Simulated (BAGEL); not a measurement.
**BH (SMILES [BH]): levels of theory compared**

We compute a comparison of 4 runs (B3LYP/6-31G*, B3LYP/def2-TZVPPD, PBE0/def2-TZVPPD, RI-MP2/def2-TZVPPD) of BH. 

The results are computed with BAGEL 1.2.2.

3 further runs of the same task are left out: 3 set aside as unsound or not needed.

**What is known from experiment.**

The sharpest test is rotational. For ¹¹BH in its ground state, X¹Σ⁺ (v=0), the J=1–0 transition lies at 708309.211 MHz with hyperfine structure removed, uncertain by 9 kHz [5]. It was measured by millimetre-wave spectroscopy with fluorescence detection, in a supersonic beam made by photodissociating diborane in argon [5]. The frequency is close to 2B₀, not B₀ itself.

The same work gives ground-state ¹¹B constants: a quadrupole coupling eq₀Q of −6.43 ± 0.05 MHz and a nuclear spin-rotation constant of 0.410 ± 0.005 MHz [5]. Both test a calculation to about 1%.

Constants for the excited A¹Π (v=0) state come from fitting six components to the optical R(0) line [5] and are much coarser. The ¹¹B quadrupole couplings are eq₀Q = 30 ± 6 MHz and eq₂Q = −27 ± 6 MHz [5], good only for a rough comparison, and the sign and size of eq₂Q depend on the convention used to define it. The nuclear spin–electron orbital constants are 108 ± 11 MHz for ¹¹B and 36 ± 5 MHz for ¹H [5].

Reference works give a bond length of 1.232 Å [4] or 1.233 Å [6], and a harmonic frequency ωₑ of 2366.9 cm⁻¹ [4]. The latter compares directly with a computed harmonic frequency, not with an observed fundamental.

The compiled thermochemistry is looser. The standard enthalpy of formation of the gas is given as 443 ± 8 kJ/mol [1]; an older figure is 449.61 kJ/mol at 298 K [2, 3], with 446.4 kJ/mol at 0 K [3]. The older 298 K figure falls within the uncertainty of the first, so these values cannot separate methods that differ by a few kJ/mol.

The compiled bond enthalpy at 298 K is 79 ± 1 kcal/mol [7], and the atomization energy is 79.1 kcal/mol [8]. Both are old and appear low, since later work gives about 82 kcal/mol.

Zero-point motion, absent from a static calculation, lowers the dissociation energy by roughly 3 kcal/mol and the rotational frequency by roughly 2%.

Sources

[1] a printed reference work, on thermochemical and electrochemical data tables
[2] a printed reference work, on thermochemical data of aluminium and boron compounds
[3] a printed reference work, on gas-phase heats of formation of small molecules
[4] a printed reference work, on ab initio calculations of small molecule properties
[5] "Vibrational branching ratios and hyperfine structure of $^{11}$BH and its suitability for laser cooling" (2014, arXiv:1404.6174)
[6] a printed reference work, on bond force constants and lengths of diatomic molecules
[7] a printed reference work, on ionic radii and diatomic bond strengths tables
[8] a printed reference work, on bond energies and atomization of binary compounds

This is context; the session makes no direct comparison.

### Step 1. Starting point

BH has 2 atoms, charge 0, and is taken as a singlet. As SMILES, `[BH]`. The bond length is the measured one.

Bond lengths: B1–H2 1.232 Å.

### Step 2. A single-point energy at B3LYP/6-31G(d) (density fitting with qzvpp-jkfit, spherical functions) (run 1)

Input file input.json:

```json
{ "bagel" : [

{
  "title" : "molecule",
  "basis" : "6-31gs.json",
  "df_basis" : "qzvpp-jkfit",
  "angstrom" : true,
  "geometry" : [
    { "atom" : "B", "xyz" : [       0.000000,       0.000000,       0.000000 ] },
    { "atom" : "H", "xyz" : [       0.000000,       0.000000,       1.232400 ] }
  ]
},

{ "title" : "ks", "xc_func" : "b3lyp" },

{ "title" : "print", "file" : "orbitals.molden", "orbitals" : true }

]}
```

The basis set 6-31G* is read from a file made from the Basis Set Exchange's data (not shown).

Command:

```
$ BAGEL_NUM_THREADS=1 BAGEL input.json > input.out
```

The log of the run:

```text
* using 1 threads per process

  ===============================================================
  ===============================================================

  *** Geometry ***

  { "atom" : "B", "xyz" : [      0.000000,      0.000000,      0.000000 ] },
  { "atom" : "H", "xyz" : [      0.000000,      0.000000,      2.328898 ] },

  Number of auxiliary basis functions:       93

  Since a DF basis is specified, we compute 2- and 3-index integrals:
    o Being stored without compression. Storage requirement is 0.000 GB

  Number of basis functions:       16
  Number of electrons      :        6

    * METHOD: MOLECULE                             0.01

  *** Kohn-Sham DFT ***

    * Removing 1477 points whose weight is below 1.00e-10
    * Grid points: 28335

  === Nuclear Repulsion ===
     2.1469377259

       - DIIS with orbital gradients will be used.

  === KS iteration (b3lyp / 6-31gs.json) ===
      0        -23.67461052          0.12913204           0.02
      1        -25.01448979          0.06332122           0.02
      2        -25.24166716          0.02818480           0.02
      3        -25.28690745          0.00361952           0.02
      4        -25.28731646          0.00012706           0.02
      5        -25.28731737          0.00001135           0.02
      6        -25.28731738          0.00000100           0.02
      7        -25.28731738          0.00000007           0.02
      8        -25.28731738          0.00000000           0.02
    * SCF iteration converged.

    * Permanent dipole moment:
           (    0.000000,     0.000000,    -0.519343) a.u.

    * METHOD: KS                                   0.18

    * METHOD: PRINT                                0.00

  ===============================================================
```

Run time: 0.32 s. Hardware: 1 thread of Arm Neoverse V1, shared host.

### Step 3. The energy at B3LYP/def2-TZVPPD (density fitting with qzvpp-jkfit) (run 2)

Input file job.json:

```json
{ "bagel" : [

{
  "title" : "molecule",
  "basis" : "def2-tzvppd.json",
  "df_basis" : "qzvpp-jkfit",
  "angstrom" : "true",
  "geometry" : [
    { "atom" : "B", "xyz" : [    0.000000,    0.000000,    0.000000 ] },
    { "atom" : "H", "xyz" : [    0.000000,    0.000000,    1.232400 ] }
  ]
},
{
  "title" : "ks",
  "xc_func" : "b3lyp"
},
{
  "title" : "print",
  "file" : "orbitals.molden",
  "orbitals" : "true"
}

]}
```

The basis set def2-TZVPPD is read from a file made from the Basis Set Exchange's data (not shown).

Command:

```
$ BAGEL_NUM_THREADS=1 BAGEL job.json > job.out
```

The log of the run:

```text
* using 1 threads per process

  ===============================================================
  ===============================================================

  *** Geometry ***

  { "atom" : "B", "xyz" : [      0.000000,      0.000000,      0.000000 ] },
  { "atom" : "H", "xyz" : [      0.000000,      0.000000,      2.328898 ] },

  Number of auxiliary basis functions:       93

  Since a DF basis is specified, we compute 2- and 3-index integrals:
    o Being stored without compression. Storage requirement is 0.002 GB

  Number of basis functions:       54
  Number of electrons      :        6

    * METHOD: MOLECULE                             0.02

  *** Kohn-Sham DFT ***

    * Removing 1477 points whose weight is below 1.00e-10
    * Grid points: 28335

  === Nuclear Repulsion ===
     2.1469377259

       - DIIS with orbital gradients will be used.

  === KS iteration (b3lyp / def2-tzvppd.json) ===
      0        -22.45316605          0.09758201           0.04
      1        -24.20669543          0.07269244           0.03
      2        -24.96157522          0.04214990           0.03
      3        -25.29773079          0.00384022           0.03
      4        -25.29966581          0.00082060           0.03
      5        -25.29975789          0.00004380           0.03
      6        -25.29975831          0.00000637           0.03
      7        -25.29975832          0.00000061           0.03
      8        -25.29975832          0.00000009           0.03
      9        -25.29975832          0.00000001           0.03
     10        -25.29975832          0.00000000           0.03
    * SCF iteration converged.

    * Permanent dipole moment:
           (    0.000000,     0.000000,    -0.617852) a.u.

    * METHOD: KS                                   0.42

    * METHOD: PRINT                                0.01

  ===============================================================
```

Run time: 0.56 s. Hardware: 1 thread of Arm Neoverse V1, shared host; peak memory 0.1 GiB.

### Step 4. The energy at PBE0/def2-TZVPPD (density fitting with qzvpp-jkfit) (run 3)

Input file dft.json:

```json
{ "bagel" : [

{
  "title" : "molecule",
  "basis" : "def2-tzvppd.json",
  "df_basis" : "qzvpp-jkfit",
  "angstrom" : "true",
  "geometry" : [
    { "atom" : "B", "xyz" : [       0.000000,       0.000000,       0.000000 ] },
    { "atom" : "H", "xyz" : [       0.000000,       0.000000,       1.232400 ] }
  ]
},

{
  "title" : "ks",
  "xc_func" : "pbe0"
},

{
  "title" : "print",
  "file" : "orbitals.molden",
  "orbitals" : "true"
}

]}
```

The basis set def2-TZVPPD is read from a file made from the Basis Set Exchange's data (not shown).

Command:

```
$ BAGEL_NUM_THREADS=1 BAGEL dft.json > dft.out
```

The log of the run:

```text
* using 1 threads per process

  ===============================================================
  ===============================================================

  *** Geometry ***

  { "atom" : "B", "xyz" : [      0.000000,      0.000000,      0.000000 ] },
  { "atom" : "H", "xyz" : [      0.000000,      0.000000,      2.328898 ] },

  Number of auxiliary basis functions:       93

  Since a DF basis is specified, we compute 2- and 3-index integrals:
    o Being stored without compression. Storage requirement is 0.002 GB

  Number of basis functions:       54
  Number of electrons      :        6

    * METHOD: MOLECULE                             0.02

  *** Kohn-Sham DFT ***

    * Removing 1477 points whose weight is below 1.00e-10
    * Grid points: 28335

  === Nuclear Repulsion ===
     2.1469377259

       - DIIS with orbital gradients will be used.

  === KS iteration (pbe0 / def2-tzvppd.json) ===
      0        -22.39588852          0.09742132           0.03
      1        -24.11302657          0.07202301           0.03
      2        -24.93481615          0.04074866           0.03
      3        -25.24564182          0.00392739           0.03
      4        -25.24760138          0.00076653           0.03
      5        -25.24769537          0.00005747           0.03
      6        -25.24769613          0.00000762           0.03
      7        -25.24769615          0.00000067           0.03
      8        -25.24769615          0.00000010           0.03
      9        -25.24769615          0.00000002           0.03
     10        -25.24769615          0.00000000           0.03
    * SCF iteration converged.

    * Permanent dipole moment:
           (    0.000000,     0.000000,    -0.626800) a.u.

    * METHOD: KS                                   0.38

    * METHOD: PRINT                                0.01

  ===============================================================
```

It took 0.54 s on 1 thread of Arm Neoverse V1, shared host; peak memory 0.1 GiB.

### Step 5. A single-point energy at RI-MP2/def2-TZVPPD (density fitting with qzvpp-jkfit) (run 4)

Input file mp2.json:

```json
{ "bagel": [

{
  "title": "molecule",
  "basis": "def2-tzvppd.json",
  "df_basis": "qzvpp-jkfit",
  "angstrom": "true",
  "geometry": [
    { "atom": "B", "xyz": [    0.000000,    0.000000,    0.000000 ] },
    { "atom": "H", "xyz": [    0.000000,    0.000000,    1.232400 ] }
  ]
},
{
  "title": "hf",
  "charge": 0
},
{
  "title": "mp2",
  "charge": 0,
  "ncore": 1
}

]}
```

The basis set def2-TZVPPD is read from a file made from the Basis Set Exchange's data (not shown).

Command:

```
$ BAGEL_NUM_THREADS=1 BAGEL mp2.json > mp2.out
```

The log of the run:

```text
* using 1 threads per process

  ===============================================================
  ===============================================================

  *** Geometry ***

  { "atom" : "B", "xyz" : [      0.000000,      0.000000,      0.000000 ] },
  { "atom" : "H", "xyz" : [      0.000000,      0.000000,      2.328898 ] },

  Number of auxiliary basis functions:       93

  Since a DF basis is specified, we compute 2- and 3-index integrals:
    o Being stored without compression. Storage requirement is 0.002 GB

  Number of basis functions:       54
  Number of electrons      :        6

    * METHOD: MOLECULE                             0.02

  *** RHF ***

  === Nuclear Repulsion ===
     2.1469377259

      * DIIS with orbital gradients will be used.

  === RHF iteration (def2-tzvppd.json) ===
      0        -25.10786305          0.01007096           0.00
      1        -25.12762755          0.00301489           0.00
      2        -25.13026060          0.00065097           0.00
      3        -25.13043484          0.00012054           0.00
      4        -25.13044317          0.00001255           0.00
      5        -25.13044327          0.00000229           0.00
      6        -25.13044327          0.00000025           0.00
      7        -25.13044327          0.00000004           0.00
      8        -25.13044327          0.00000001           0.00
    * SCF iteration converged.

    * Permanent dipole moment:
           (    0.000000,     0.000000,    -0.687064) a.u.

    * METHOD: HF                                   0.04

  *** RHF ***

  === Nuclear Repulsion ===
     2.1469377259

      * DIIS with orbital gradients will be used.

  === RHF iteration (def2-tzvppd.json) ===
      0        -25.13044327          0.00000000           0.00
    * SCF iteration converged.

    * Permanent dipole moment:
           (    0.000000,     0.000000,    -0.687064) a.u.

  === DF-MP2 calculation ===

    * freezing 1 orbital
    * 3-index integral transformation done
    * assembly done

      MP2 correlation energy:   -0.0727991509      0.00

      MP2 total energy:        -25.2032424218

    * METHOD: MP2                                  0.01

  ===============================================================
```

Wall time 0.18 s (1 thread of Arm Neoverse V1, shared host).

### Step 6. All runs side by side

```csv
run,level,frozen core orbitals,energy (Eh),dipole moment (D),HOMO energy (eV),LUMO energy (eV),wall time
1,"B3LYP/6-31G* (density fitting with qzvpp-jkfit, spherical functions)",–,-25.287317,1.32,-6.07,-2.03,0.32 s
2,B3LYP/def2-TZVPPD (density fitting with qzvpp-jkfit),–,-25.299758,1.57,-6.53,-2.61,0.56 s
3,PBE0/def2-TZVPPD (density fitting with qzvpp-jkfit),–,-25.247696,1.59,-6.67,-2.35,0.54 s
4,RI-MP2/def2-TZVPPD (density fitting with qzvpp-jkfit),1,-25.203242,–,–,–,0.18 s
```

### Step 7. Summary of results

```
                                         quantity         value
                              run 4: total energy  -25.20324 Eh
run 4: correlation energy (1 core orbital frozen)     -72.8 mEh
```

In words: Over runs 1, 2, 3 the dipole moment (its size) runs from 1.32 D (B3LYP/6-31G*) to 1.59 D (PBE0/def2-TZVPPD). The two ends differ in method and basis. Over runs 1, 2, 3 the HOMO–LUMO gap runs from 3.91 eV (B3LYP/def2-TZVPPD) to 4.32 eV (PBE0/def2-TZVPPD). Totals of different functionals can't be ranked against each other. All runs together took 1.6 s, the longest 0.56 s.
